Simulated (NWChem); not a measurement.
# S2 (sulfur dimer): UHF/6-311+G(d,p) (tol2e 1e-12)

Wanted: a geometry optimisation of S2 (sulfur dimer). 

The results are computed with NWChem 7.3.0.

4 further runs of the same task are left out: 2 that didn't finish, 2 set aside as unsound or not needed.

**Experimental background.**

Reference works put the equilibrium bond length of gaseous S₂ at 1.889 Å [7] and, rounded, 1.89 Å [8]. The harmonic stretching constant is 725.68 cm⁻¹ for ³²S₂ [7], with 725.6 cm⁻¹ also tabulated [8]; both are harmonic constants, not observed fundamentals. For dissociation into two sulfur atoms, compilations give 102.6 kcal/mol at 298 K [4], a figure that recurs as the S–S bond energy [5], and a D₀ of 4.38 eV [6]. D₀ is counted from the lowest vibrational level to ground-state atoms. A well depth calculated without spin-orbit coupling should therefore exceed it by about 0.09 eV, half from zero-point energy and half from the spin-orbit splitting of the atoms. The compiled enthalpy of formation of the gas is 30.80 ± 0.2 kcal/mol at 0 K [1] and 31.02 kcal/mol at 298.15 K, the latter relative to rhombic sulfur [2]; a third table has 129.03 kJ/mol [3], which falls between them. These enthalpies involve the solid element as well as the molecule, so the dissociation energy is the more direct comparison for a molecular calculation.

The first ionisation energy is compiled as 9.36 eV [9] and 9.4 eV [8], while a photoelectron value of 9.38 eV is quoted from earlier work [10]. The compiled electron affinity is 1.66 eV [11]. Double ionisation was measured by electron-ion coincidence spectroscopy on an effusive vapour from heated HgS, with ion selection used to exclude mercury contamination [10]. Spectra taken at photon energies of 40.81 and 90 eV were very similar and place vertical double ionisation at 27.3 ± 0.8 eV, leading to the ¹Σg⁺ state formed by removing the two outermost πg electrons [10]. By comparison with calculations, the next two dication states were assigned as 1 ³Σu⁺, a weak shoulder with an energy of 28.8 ± 0.8 eV, and 1 ³Δu, a stronger peak near 30.0 ± 0.8 eV [10]. In the charge-separated channel, which yields S⁺ + S⁺, the most prominent feature lies at 30.9 ± 0.8 eV and was identified as 1 ³Πg [10]. The error ranges of neighbouring dication states overlap.

Sources

[1] a printed reference work, on enthalpies of formation of small gas molecules
[2] a printed reference work, on heats and free energies of formation of compounds
[3] a printed reference work, on thermochemical and exergy tables of inorganic chemicals
[4] a printed reference work, on bond dissociation energies of gaseous molecules
[5] a printed reference work, on lone pairs, electronegativity and diatomic bond energies
[6] a printed reference work, on spectroscopic constants of diatomic molecules
[7] a printed reference work, on spectroscopic constants of diatomic molecules
[8] a printed reference work, on atomic polarizabilities and spectroscopic constants of diatomic molecules
[9] a printed reference work, on ionic radii, ionisation potentials and electron affinities
[10] "An experimental and theoretical characterization of the electronic structure of doubly ionised disulfur" (2022, doi:10.1038/s41598-022-16327-8)
[11] a printed reference work, on molecular dipole moments, polarizabilities and electron affinities

This is context; the session makes no direct comparison.

## Step 1: The system as given

The species is S2 (2 atoms), meant as a triplet with charge 0. As SMILES, `S=S`. Geometry: the measured bond length. The run starts from this shape.

Bond lengths: S1–S2 1.889 Å.

## Step 2: A structure relaxation at UHF/6-311+G(d,p) (tol2e 1e-12)

Input file run.nw:

```
start run
memory 2200 mb

geometry units angstroms
 S     0.000000    0.000000    0.000000
 S     0.000000    0.000000    1.889200
end

basis "ao basis" spherical bse
 * library 6-311+G**
end

scf
 triplet
 uhf
 thresh 1e-08
 maxiter 80
 tol2e 1e-12
 noprint "final vectors analysis"
end

driver
 tight
 maxiter 40
end

task scf optimize
```

Started as:

```bash
$ nwchem run.nw > run.out
```

Log:

```text
[...]
 Group name             D4h
[...]
  functions       =    60
[...]
  wavefunction    = UHF
[...]
 Warning - the HOMO and LUMO are degenerate and you are using symmetry.
 This can lead to non-variational energies and poor convergence.
[...]
         Total SCF energy =   -795.062330980471
[...]
@    0    -795.06233098  0.0D+00  0.00692  0.00692  0.00000  0.00000      1.9
[...]
         Total SCF energy =   -795.062390515691
[...]
@    1    -795.06239598 -6.5D-05  0.00009  0.00009  0.00545  0.00944      4.9
[...]
         Total SCF energy =   -795.062395993113
[...]
         Total SCF energy =   -795.062395993113
[...]
@    2    -795.06239599 -1.1D-08  0.00000  0.00000  0.00007  0.00012      6.3
[...]
         Total SCF energy =   -795.062395993023
      One electron energy =  -1242.290282622097
      Two electron energy =    375.144183592388
 Nuclear repulsion energy =     72.083703036686
                       Sz =      1.0000
                 Sz(Sz+1) =      2.0000
                      S^2 =      2.0291
[...]
         Total SCF energy =   -795.062395993023
[...]
                         UHF ENERGY GRADIENTS
    atom               coordinates                        gradient
                 x          y          z           x          y          z
   1 S       0.000000   0.000000  -1.775713    0.000000   0.000000  -0.000000
   2 S       0.000000   0.000000   1.775713    0.000000   0.000000   0.000000
[...]
@    3    -795.06239599  9.0D-11  0.00000  0.00000  0.00000  0.00000      7.4
[...]
      Optimization converged
[...]
@    3    -795.06239599  9.0D-11  0.00000  0.00000  0.00000  0.00000      7.4
[...]
```

Wall time 8.1 s (1 thread of Intel Xeon Gold 6455B (Sapphire Rapids), shared host); peak memory 0.11 GiB.

Steps, from the record of the run:

| step | energy from the first frame kept (eV) |
| --- | --- |
| 0 | 0.0000 |
| 1 | -0.0018 |
| 2 | -0.0018 |
| 3 | -0.0018 |

After the run. Bond lengths: S1–S2 1.879 Å.

## Step 3: Summary of results

Level: UHF/6-311+G** (tol2e 1e-12).

```
               quantity          value
total energy at the end  -795.06240 Eh
          dipole moment         0.00 D
            bond length        1.879 Å
                   ⟨S²⟩          2.029
```

In words: At the final geometry: Bond lengths: S1–S2 1.879 Å. The optimisation took 4 steps and changed the energy by -0.002 eV.
